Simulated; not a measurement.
# AlFe: relaxing cell and atoms

The task, for AlFe: one run (relaxing cell and atoms).

Program: an electronic-structure code. Level of theory: DFT LDA, scalar-relativistic, plane waves, PAW. These are calculated values, not measurements.

**Experimental background.**

A printed reference work (data compilation) reports, for a bulk crystal of AlFe: lattice constant a 2.89 Å.

How close the calculation comes is told at the end.

**1. The structure to begin with**

It takes space group Pm-3m (No. 221, cubic). Conventional cell: a = 2.910 Å, b = 2.910 Å, c = 2.910 Å, α = 90.00°, β = 90.00°, γ = 90.00°. Around Al (site symmetry m-3m) lie 8 Fe at 2.52 Å. Fe (site symmetry m-3m) is surrounded by 8 Al at 2.52 Å.

Structure file:

```
CELL_PARAMETERS angstrom
2.91000 0.00000 0.00000
0.00000 2.91000 0.00000
0.00000 0.00000 2.91000
ATOMIC_POSITIONS crystal
Al 0.00000 0.00000 0.00000
Fe 0.50000 0.50000 0.50000
```

The structure comes from the Crystallography Open Database.

**2. Relaxing cell and atoms: AlFe, moments +**

Input file input.yaml:

```yaml
crystal:
  lattice:
    - [2.91, 0.0, 0.0]
    - [0.0, 2.91, 0.0]
    - [0.0, 0.0, 2.91]
  atoms:
    - { symbol: Al, position: [0.0, 0.0, 0.0] }
    - { symbol: Fe, position: [0.5, 0.5, 0.5], spin: 1.0 }
magnetization:
  spin_polarized: true
scf:
  occupations: { method: methfessel_paxton, width: 0.1 }
output:
  forces: true
  stress: true
  eigenvalues: true
  populations: true
  write_density: true
  write_potential: true
  elf: true
  volumetric_format: npy
kpoints:
  mp_grid: { grid: [16, 16, 16] }
hamiltonian:
  xc: lda
relax:
  f_tol: 0.01
  adjacent_minimum: "off"
  cell: { stress_tol: 0.05 }
```

The run is started by

```sh
$ dft run input.yaml --threads 1 --pin off --max-ram 3072MiB --backend cpu --events-out ev --progress --plain --runs-dir out
```

The log of the run:

```text
Warning: RAYON_NUM_THREADS=1 ignored (pool sized by the plan → 1); use --threads N
Engine: dft, aarch64-unknown-linux-gnu
Pseudopotentials: kind: paw
Pseudopotential: Al, paw, valence charge 3, recommended cutoff 420 eV (normal), Al.paw
Pseudopotential: Fe, paw, valence charge 16, recommended cutoff 420 eV (normal), Fe.paw
Functional definition: SPW92
  exchange = slater_x
  correlation = pw_c
Crystal: 2 atoms, lattice volume = 24.642 Å³
Basis set: ecut = 420 eV, 461 PW (Γ)
Bands: 14, of which v1, the nominal top of the filled ones, is band 10 counted from 1 (9 counted from 0)
Symmetry: 48 space group operations
Space group: Pm-3m (ITA 221), of the structure as read, at distance tolerance 2.9e-5 Å
Magnetic group: BNS 221.92 (UNI 1594), of the structure as read, at distance tolerance 2.9e-5 Å
k-points: 165 of 4096
Non-local potential: Al, projectors of the file, l = 0: 2, l = 1: 2, l = 2: 1
Non-local potential: Fe, projectors of the file, l = 0: 3, l = 1: 2, l = 2: 3, l = 3: 1
PAW form: soft (Blöchl's): semilocal exchange-correlation on the pseudo side does not see the compensation charge
PAW frozen core: Al, regenerated for the run's functional, and the local potential with it (the file was generated under x = pbe(κ = 0.804, μ = 0.2195149727645171), c = pbe(β = 0.06672455060314922))
PAW frozen core: Fe, regenerated for the run's functional, and the local potential with it (the file was generated under x = pbe(κ = 0.804, μ = 0.2195149727645171), c = pbe(β = 0.06672455060314922))
PAW one-centre angular grid: Al, 110 points (default); XC on 64 Gauss nodes
PAW one-centre angular grid: Fe, 590 points (default); XC on 64 Gauss nodes
Initial density: superposition of atomic densities (chi_scale 0.1, normalization cell)
Starting moments: Σ|m| = 1 μB on 1 of 2 sites
Initial wavefunctions: pseudopotential atomic-orbital guess
Functional: x = slater, c = lda
SCF iter   1: F=—  HF=-4933.116825 eV  |F-HF|=—  |Δ(HF+E_count)|=         —  Δρ=5.56e-2 (↑5.56e-2 ↓4.99e-2)  dr2=1.60e0  dr2_m=2.10e-2  M=0.882 μB ∫|m|=0.968 μB  β_m=0.30  ethr=3.10e-3  ⟨swp⟩=4.1  Hψ=21277  notcnv=0
Mixer restart at iter 1: flushing history
preconditioner: auto → none  [metal: Δε(μ)=0.001 eV  Ē_g=7.489 eV  σ=0.100 eV  W_gap=0.01  n_scr=6 (ndim 8)  ℏωp=24.8 eV  f_vac=0.000  D(μ)=2.56/eV (n_scr^D=32)  sad-step TF]
SCF iter   2: F=—  HF=-4932.460452 eV  |F-HF|=—  |Δ(HF+E_count)|=   6.56e-1  Δρ=1.88e-2 (↑1.88e-2 ↓1.27e-2)  dr2=1.68e-1  dr2_m=7.54e-3  M=0.863 μB ∫|m|=0.967 μB  β_m=0.33  ethr=3.10e-3  ⟨swp⟩=2.7  Hψ=10794  notcnv=0  defer=58
SCF iter   3: F=—  HF=-4932.847191 eV  |F-HF|=—  |Δ(HF+E_count)|=         —  Δρ=1.23e-2 (↑1.23e-2 ↓1.11e-2)  dr2=1.00e-1  dr2_m=7.65e-3  M=0.809 μB ∫|m|=0.901 μB  β_m=0.33  ethr=8.83e-4  ⟨swp⟩=2.1  Hψ=6277  notcnv=0  defer=58
Mixer restart at iter 3: flushing history
SCF iter   4: F=—  HF=-4933.163957 eV  |F-HF|=—  |Δ(HF+E_count)|=   3.17e-1  Δρ=9.49e-3 (↑9.49e-3 ↓8.01e-3)  dr2=3.58e-2  dr2_m=7.86e-3  M=0.782 μB ∫|m|=0.874 μB  β_m=0.57  ethr=5.28e-4  ⟨swp⟩=2.4  Hψ=8436  notcnv=0  defer=46
SCF iter   5: F=—  HF=-4933.488240 eV  |F-HF|=—  |Δ(HF+E_count)|=   3.24e-1  Δρ=1.42e-2 (↑6.36e-3 ↓1.42e-2)  dr2=9.53e-2  dr2_m=3.99e-3  M=0.725 μB ∫|m|=0.821 μB  β_m=0.50  ethr=1.88e-4  ⟨swp⟩=2.2  Hψ=8925  notcnv=0  defer=42
SCF iter   6: F=—  HF=-4933.541638 eV  |F-HF|=—  |Δ(HF+E_count)|=   5.34e-2  Δρ=5.01e-3 (↑5.01e-3 ↓3.77e-3)  dr2=6.85e-4  dr2_m=3.98e-3  M=0.702 μB ∫|m|=0.795 μB  β_m=0.74  ethr=1.88e-4  ⟨swp⟩=2.5  Hψ=9779  notcnv=0  defer=40
SCF iter   7: F=—  HF=-4933.543646 eV  |F-HF|=—  |Δ(HF+E_count)|=   2.01e-3  Δρ=1.87e-3 (↑1.85e-3 ↓1.87e-3)  dr2=3.07e-3  dr2_m=7.20e-6  M=0.687 μB ∫|m|=0.775 μB  β_m=0.78  ethr=3.60e-6  ⟨swp⟩=2.5  Hψ=9210  notcnv=0  defer=39
SCF iter   8: F=—  HF=-4933.544265 eV  |F-HF|=—  |Δ(HF+E_count)|=   6.19e-4  Δρ=2.68e-4 (↑2.68e-4 ↓1.53e-5)  dr2=1.24e-5  dr2_m=3.86e-6  M=0.691 μB ∫|m|=0.779 μB  β_m=0.84  ethr=3.60e-6  ⟨swp⟩=2.5  Hψ=7646  notcnv=0  defer=37
SCF iter   9: F=—  HF=-4933.544261 eV  |F-HF|=—  |Δ(HF+E_count)|=   3.87e-6  Δρ=9.51e-5 (↑9.51e-5 ↓7.95e-5)  dr2=6.89e-6  dr2_m=5.59e-8  M=0.690 μB ∫|m|=0.778 μB  β_m=0.92  ethr=6.50e-8  ⟨swp⟩=1.3  Hψ=5590  notcnv=0  defer=37
SCF iter  10: F=—  HF=-4933.538487 eV  |F-HF|=—  |Δ(HF+E_count)|=         —  Δρ=3.24e-4 (↑3.24e-4 ↓2.82e-4)  dr2=1.59e-6  dr2_m=1.88e-5  M=0.686 μB ∫|m|=0.775 μB  β_m=0.92  ethr=3.63e-8  ⟨swp⟩=2.0  Hψ=5949  notcnv=0  defer=37
Mixer restart at iter 10: flushing history
iteration 10: the input's own smearing fills from here on; a Gaussian of 0.1 eV has filled iterations ahead of it
SCF iter  11: F=—  HF=-4933.538493 eV  |F-HF|=—  |Δ(HF+E_count)|=   5.40e-6  S|Δr|=    0.00e0  Δρ=2.69e-4 (↑3.12e-5 ↓2.69e-4)  dr2=1.47e-5  dr2_m=4.31e-6  M=0.685 μB ∫|m|=0.773 μB  β_m=0.96  ethr=8.34e-9  ⟨swp⟩=2.2  Hψ=7682  notcnv=0  defer=37
SCF iter  12: F=—  HF=-4933.538555 eV  |F-HF|=—  |Δ(HF+E_count)|=   6.29e-5  S|Δr|=    0.00e0  Δρ=8.12e-4 (↑8.12e-4 ↓7.22e-4)  dr2=4.86e-4  dr2_m=5.96e-7  M=0.685 μB ∫|m|=0.773 μB  β_m=0.37  ethr=8.34e-9  ⟨swp⟩=3.1  Hψ=9216  notcnv=0  defer=37  recentre
SCF iter  13: F=—  HF=-4933.538491 eV  |F-HF|=—  |Δ(HF+E_count)|=   6.39e-5  S|Δr|=    0.00e0  Δρ=6.54e-5 (↑5.55e-5 ↓6.54e-5)  dr2=2.43e-8  dr2_m=8.19e-7  M=0.685 μB ∫|m|=0.772 μB  β_m=0.71  ethr=5.26e-10  ⟨swp⟩=7.3  Hψ=34377  notcnv=0
SCF iter  14: F=-4933.538492 eV  HF=-4933.538492 eV  |F-HF|=9.28e-10  |Δ(HF+E_count)|=   2.45e-7  S|Δr|=    0.00e0  Δρ=2.50e-6 (↑1.83e-6 ↓2.50e-6)  dr2=3.62e-10  dr2_m=9.37e-10  M=0.684 μB ∫|m|=0.772 μB  ethr=1.28e-10  ⟨swp⟩=8.5  Hψ=28466  notcnv=0
SCF 1 converged in 14 iterations: F = -4933.538492 eV  dr2 = 3.62e-10
relax step   1: F+E_penalty+E_count = -4933.53849174 eV  Δ(F+E_penalty+E_count) = +0.000e0 eV  max|allowed force component| = 2.102e-29 eV/Å  Δτ_max = 0.0000 Å  P = -16.396 GPa  Ω = 24.642 Å³  (14 SCF iters, dr2 threshold 1.00e-7 eV, accepted)
[... 16 lines left out ...]
relax step   2: F+E_penalty+E_count = -4933.65635795 eV  Δ(F+E_penalty+E_count) = -1.179e-1 eV  max|allowed force component| = 5.049e-29 eV/Å  Δτ_max = 0.0000 Å  P = -5.655 GPa  Ω = 22.998 Å³  energy of the carried Pulay correction = +1.245e-3 eV  (8 SCF iters, dr2 threshold 2.00e-7 eV, accepted)
[... 11 lines left out ...]
relax step   3: F+E_penalty+E_count = -4933.66864891 eV  Δ(F+E_penalty+E_count) = -1.229e-2 eV  max|allowed force component| = 1.579e-29 eV/Å  Δτ_max = 0.0000 Å  P = +1.059 GPa  Ω = 22.219 Å³  energy of the carried Pulay correction = +1.867e-3 eV  (7 SCF iters, dr2 threshold 2.00e-7 eV, accepted)
[... 11 lines left out ...]
relax step   4: F+E_penalty+E_count = -4933.66892849 eV  Δ(F+E_penalty+E_count) = -2.796e-4 eV  max|allowed force component| = 3.262e-30 eV/Å  Δτ_max = 0.0000 Å  P = -0.047 GPa  Ω = 22.338 Å³  energy of the carried Pulay correction = +1.770e-3 eV  (6 SCF iters, dr2 threshold 2.00e-7 eV, accepted)
[... 10 lines left out ...]
relax step   5: F+E_penalty+E_count = -4933.66799125 eV  Δ(F+E_penalty+E_count) = +9.372e-4 eV  max|allowed force component| = 4.150e-30 eV/Å  Δτ_max = 0.0000 Å  P = -0.141 GPa  Ω = 22.338 Å³  stress off target by 1.41e-1 GPa  SCF on the basis re-selected at this cell (its energy is not comparable with the rows above)  (6 SCF iters)
[... 11 lines left out ...]
relax step   6: F+E_penalty+E_count = -4933.66801038 eV  Δ(F+E_penalty+E_count) = -1.913e-5 eV  max|allowed force component| = 3.994e-30 eV/Å  Δτ_max = 0.0000 Å  P = +0.000 GPa  Ω = 22.323 Å³  energy of the carried Pulay correction = +1.239e-5 eV  (5 SCF iters, dr2 threshold 4.97e-8 eV, accepted)
[... 7 lines left out ...]
relax step   7: F+E_penalty+E_count = -4933.66799617 eV  Δ(F+E_penalty+E_count) = +1.421e-5 eV  max|allowed force component| = 2.580e-30 eV/Å  Δτ_max = 0.0000 Å  P = -0.001 GPa  Ω = 22.323 Å³  stress off target by 8.59e-4 GPa  SCF on the basis re-selected at this cell (its energy is not comparable with the rows above)  (5 SCF iters)
basis re-selected at this cell: Δ(F+E_penalty+E_count) = +1.421e-5 eV, ΔP = -0.001 GPa vs the last step (what re-selecting the basis moved, of the pressure what is left beyond the Pulay correction that the steps carried, after the strain that the cell walked since its last selection, with what the two solves' SCF thresholds leave and, on support functions, any second-order correction that the steps lacked; it is no measure of the basis error at this ecutwfc). This SCF's stress stands 8.59e-4 GPa from its target on what of the cell is left free (relax.cell.stress_tol is 5.00e-2 GPa) and its largest allowed force component is 2.58e-30 eV/Å (relax.f_tol is 1.00e-2 eV/Å): within both
SCF converged after 5 iterations
Stability not checked: this state was not tested for a lower state beside it, because cold or Methfessel-Paxton smearing, or corrected tetrahedra, fill the levels in a way that the test cannot read (fill_not_monotonic; see scf.lower_state_search)
Magnetization: 0.6519 μB (9.8259 up, 9.1741 down)
Absolute magnetization: 0.7133 μB (∫|ρ↑−ρ↓|, with the PAW one-centre terms)
Spin contamination: 0.0046 ħ² per cell (⟨S²⟩ above its minimum at these occupations)
Per-site moments (μB) at R_I (Å): [(-0.017051829495812958, 1.0058585635406476), (0.6600268194132625, 1.0058585635406476)]
Free energy (F): -4933.667996 eV
Harris-Foulkes:  -4933.667996 eV  (|F-HF|=1.00e-11)
Internal energy: -4933.667620 eV  (E = F + TS)
E sigma→0 (E₀):  -4933.667902 eV
Entropy (-TS):   -0.000376 eV (-0.188 meV/atom)
Fermi energy:    14.746110 eV
Step filling:    the computed levels leave a gap of 0.0010 eV = 0.0 smearing widths at the electron count; against every level under it full and every level over it empty, smearing changes F+E_penalty+E_count by -0.478 meV and its σ→0 estimate by -0.384 meV
--- Per-component energies (eV) ---
  E_band       = -231.264003
  E_kinetic    = 385.881176
  E_local      = -2685.055702  (includes V_loc(G=0)·N_el)
  E_nonlocal   = 231.075486
  E_hartree    = 1162.751584
  E_xc         = -160.123095
  E_vxc        = -185.568970  (∫ρ·V_xc dr)
  E_paw        = -1749.192790  (= ΣΔE_a)
  E_vpaw       = -303.100324  (= ΣTr[D̂ρ^β])
  E_aug_tail   = 0.000922  (compensation charges beyond the density's cutoff)
  E_ewald      = -2119.462453
  E_core_change = 0.457252  (= ΣΔE_core)
  E_smearing   = -0.000376  (= −TS)
  E_closure    = -0.000000  (closes the sum)
  Σ components = -4933.667996   (vs F -4933.667996, Δ=0.00e0)
--- Forces (eV/Å), atoms counted from 1 ---
  atom   1  Al     0.00000000    -0.00000000    -0.00000000
  atom   2  Fe     0.00000000     0.00000000     0.00000000
  max |Σ_I F_I| component: 5.36e-30 eV/Å
--- Stress (GPa, compression-positive) ---
       -0.000859       0.000000       0.000000
        0.000000      -0.000859      -0.000000
        0.000000      -0.000000      -0.000859
  P = ⅓ Tr σ = -0.0009 GPa (-0.009 kbar)
--- Band table (eV; the first three rows and the last of 330) ---
  k-point 0 ↑: bands = ["-71.0798", "-37.5307", "-37.5307", "-37.5307", "4.0291", "12.0154", "12.0154", "14.5287", "14.5287", "14.5287", "21.4453", "21.4453", "21.4453", "24.4354"]
  k-point 1 ↑: bands = ["-71.0796", "-37.5338", "-37.5305", "-37.5305", "4.1062", "12.0127", "12.0391", "14.4795", "14.4795", "14.5340", "20.7543", "21.5571", "21.5571", "24.4087"]
  k-point 2 ↑: bands = ["-71.0789", "-37.5426", "-37.5298", "-37.5298", "4.3359", "11.9877", "12.1072", "14.3446", "14.3446", "14.5490", "19.4789", "21.8800", "21.8800", "24.3299"]
  k-point 164 ↓: bands = ["-70.3440", "-36.9011", "-36.9011", "-36.9011", "11.3250", "11.3250", "11.3250", "15.8822", "15.8822", "17.9209", "17.9209", "17.9209", "19.4864", "21.6019"]
--- Relaxed structure (5 steps of the walk, 5 accepted, 2 SCFs on fresh bases) ---
  F+E_penalty+E_count = -4933.66799617 eV   max|allowed force component| = 2.580e-30 eV/Å   (the final SCF, on the basis selected at the relaxed cell)
  cell:  # Å, volume = 22.3227 Å³
    - [2.815673757221252, 5.456801509097167e-34, 1.2839532962581574e-34]
    - [1.2518544638517035e-33, 2.815673757221252, -1.2839532962581572e-34]
    - [4.49383653690355e-34, -1.2839532962581572e-34, 2.815673757221252]
  atoms:
    - { symbol: Al, position: [-2.0682237375841113e-36, 1.7235197808699498e-37, -3.447039562551881e-37] }
    - { symbol: Fe, position: [0.5, 0.5, 0.5] }
--- Löwdin populations: 2 sites ---
  site symbol       q [e]    m [muB]
     0     Al      3.0948    -0.0431
     1     Fe     15.7517     0.6922
  spilling = 0.008080 (of n_electrons = 19.000000)
```

Run time: 63 s. Hardware: 1 thread of Arm Neoverse V1, shared host; peak memory 0.38 GiB.

Step by step:

| step | energy from step 1 (eV/cell) | largest force component (eV/Å) | pressure (GPa) | volume (Å³) |
| --- | --- | --- | --- | --- |
| 1 | 0.0000 | 0.0000 | -16.40 | 24.64 |
| 2 | -0.1179 | 0.0000 | -5.66 | 23.00 |
| 3 | -0.1302 | 0.0000 | 1.06 | 22.22 |
| 4 | -0.1304 | 0.0000 | -0.05 | 22.34 |
| 5 | -0.1295 | 0.0000 | -0.14 | 22.34 |
| 6 | -0.1295 | 0.0000 | 0.00 | 22.32 |
| 7 | -0.1295 | 0.0000 | 0.00 | 22.32 |

Step 1 is the start. Steps 5, 7 each repeat the geometry before them on a plane-wave basis chosen anew, so the energy can jump there without any move.

|  | before | after | change |
| --- | --- | --- | --- |
| a (Å) | 2.910 | 2.816 | -3.2 % |
| b (Å) | 2.910 | 2.816 | -3.2 % |
| c (Å) | 2.910 | 2.816 | -3.2 % |
| volume (Å³/atom) | 12.32 | 11.16 | -9.4 % |
| shortest distance (Å) | 2.520 | 2.438 | -3.2 % |
| space group (0.01 Å) | Pm-3m | Pm-3m | same |

The run keeps the 48 symmetry operations of the start, so it could not have lowered the symmetry.

Per atom:

| atom | moment in the atom's sphere (μB) | Löwdin electrons |
| --- | --- | --- |
| Al1 | -0.02 | 3.09 |
| Fe2 | 0.66 | 15.75 |

The Löwdin counts miss 0.15 of the 19 electrons, which the atomic orbitals do not span, so they are no charges.

Density in the ac plane at y = 0.000 (fractional), which holds Al.

Values in e/Å³, 12 rows by 12 columns:
```
0.07 0.08 0.12 0.21 0.26 0.25 0.25 0.25 0.26 0.21 0.12 0.08
0.11 0.12 0.18 0.24 0.27 0.26 0.26 0.26 0.27 0.24 0.18 0.12
0.19 0.21 0.24 0.27 0.27 0.27 0.26 0.27 0.27 0.27 0.24 0.21
0.25 0.26 0.27 0.27 0.27 0.27 0.27 0.27 0.27 0.27 0.27 0.26
0.25 0.25 0.26 0.27 0.27 0.28 0.29 0.28 0.27 0.27 0.26 0.25
0.25 0.25 0.26 0.26 0.27 0.29 0.29 0.29 0.27 0.26 0.26 0.25
0.25 0.25 0.26 0.27 0.27 0.28 0.29 0.28 0.27 0.27 0.26 0.25
0.25 0.26 0.27 0.27 0.27 0.27 0.27 0.27 0.27 0.27 0.27 0.26
0.19 0.21 0.24 0.27 0.27 0.27 0.26 0.27 0.27 0.27 0.24 0.21
0.11 0.12 0.18 0.24 0.27 0.26 0.26 0.26 0.27 0.24 0.18 0.12
0.07 0.08 0.12 0.21 0.26 0.25 0.25 0.25 0.26 0.21 0.12 0.08
0.06 0.07 0.11 0.19 0.25 0.25 0.25 0.25 0.25 0.19 0.11 0.07
```
Columns run along a and rows up along c, over one cell in 12 and 12 even steps from the bottom left corner. Atoms in the plane (fractional): Al at (1.00, 1.00).

ELF in the same plane.

Values, 12 rows by 12 columns:
```
0.07 0.03 0.06 0.27 0.49 0.51 0.51 0.51 0.49 0.27 0.06 0.03
0.03 0.06 0.19 0.40 0.52 0.51 0.50 0.51 0.52 0.40 0.19 0.06
0.21 0.27 0.40 0.51 0.52 0.49 0.47 0.49 0.52 0.51 0.40 0.27
0.46 0.49 0.52 0.52 0.49 0.46 0.45 0.46 0.49 0.52 0.52 0.49
0.51 0.51 0.51 0.49 0.46 0.44 0.43 0.44 0.46 0.49 0.51 0.51
0.51 0.51 0.50 0.47 0.45 0.43 0.43 0.43 0.45 0.47 0.50 0.51
0.51 0.51 0.51 0.49 0.46 0.44 0.43 0.44 0.46 0.49 0.51 0.51
0.46 0.49 0.52 0.52 0.49 0.46 0.45 0.46 0.49 0.52 0.52 0.49
0.21 0.27 0.40 0.51 0.52 0.49 0.47 0.49 0.52 0.51 0.40 0.27
0.03 0.06 0.19 0.40 0.52 0.51 0.50 0.51 0.52 0.40 0.19 0.06
0.07 0.03 0.06 0.27 0.49 0.51 0.51 0.51 0.49 0.27 0.06 0.03
0.12 0.07 0.03 0.21 0.46 0.51 0.51 0.51 0.46 0.21 0.03 0.07
```
Columns run along a and rows up along c, over one cell in 12 and 12 even steps from the bottom left corner. Atoms in the plane (fractional): Al at (1.00, 1.00).

Both are smooth PAW fields of the valence electrons: close to the nuclei they are not physical.

Spin density (up less down) in the ac plane at y = 0.000 (fractional), which holds Al.

Values in e/Å³, 12 rows by 12 columns:
```
 0.00  0.00  0.00  0.00 -0.01 -0.01 -0.01 -0.01 -0.01  0.00  0.00  0.00
 0.00  0.00  0.00  0.00  0.00  0.00  0.00  0.00  0.00  0.00  0.00  0.00
 0.00  0.00  0.00  0.00  0.00  0.00  0.00  0.00  0.00  0.00  0.00  0.00
-0.01 -0.01  0.00  0.00  0.00  0.00  0.00  0.00  0.00  0.00  0.00 -0.01
-0.01 -0.01  0.00  0.00  0.00  0.00  0.00  0.00  0.00  0.00  0.00 -0.01
-0.01 -0.01  0.00  0.00  0.00  0.00  0.00  0.00  0.00  0.00  0.00 -0.01
-0.01 -0.01  0.00  0.00  0.00  0.00  0.00  0.00  0.00  0.00  0.00 -0.01
-0.01 -0.01  0.00  0.00  0.00  0.00  0.00  0.00  0.00  0.00  0.00 -0.01
 0.00  0.00  0.00  0.00  0.00  0.00  0.00  0.00  0.00  0.00  0.00  0.00
 0.00  0.00  0.00  0.00  0.00  0.00  0.00  0.00  0.00  0.00  0.00  0.00
 0.00  0.00  0.00  0.00 -0.01 -0.01 -0.01 -0.01 -0.01  0.00  0.00  0.00
 0.00  0.00  0.00  0.00 -0.01 -0.01 -0.01 -0.01 -0.01  0.00  0.00  0.00
```
Columns run along a and rows up along c, over one cell in 12 and 12 even steps from the bottom left corner. Atoms in the plane (fractional): Al at (1.00, 1.00).

The highest ELF values outside the cores: 0.53 in the shell around Al, 1.1 Å from Al; 0.51 on the Al–Al line, 1.3 Å from Al.

**3. Results**

| step | volume (Å³/atom) | pressure (GPa) | energy (eV) | gap on the mesh (eV) | moment (μB/cell) | largest site moment (μB) | time |
| --- | --- | --- | --- | --- | --- | --- | --- |
| 2 | 11.16 | 0.0 | -4933.668 | 0.00 | 0.65 | 0.66 | 63 s |

```
            quantity                                                                      value
relaxed cell, step 2  a = 2.816 Å, b = 2.816 Å, c = 2.816 Å, α = 90.00°, β = 90.00°, γ = 90.00°
```

In words: A measured lattice constant a of AlFe is 2.89 Å (a printed reference work (data compilation)); the calculated 2.816 Å misses it by -2.6 %. That is the cell relaxed with LDA, without thermal expansion or zero-point motion. Other magnetic orders or occupations could lie lower; they were not searched in full.
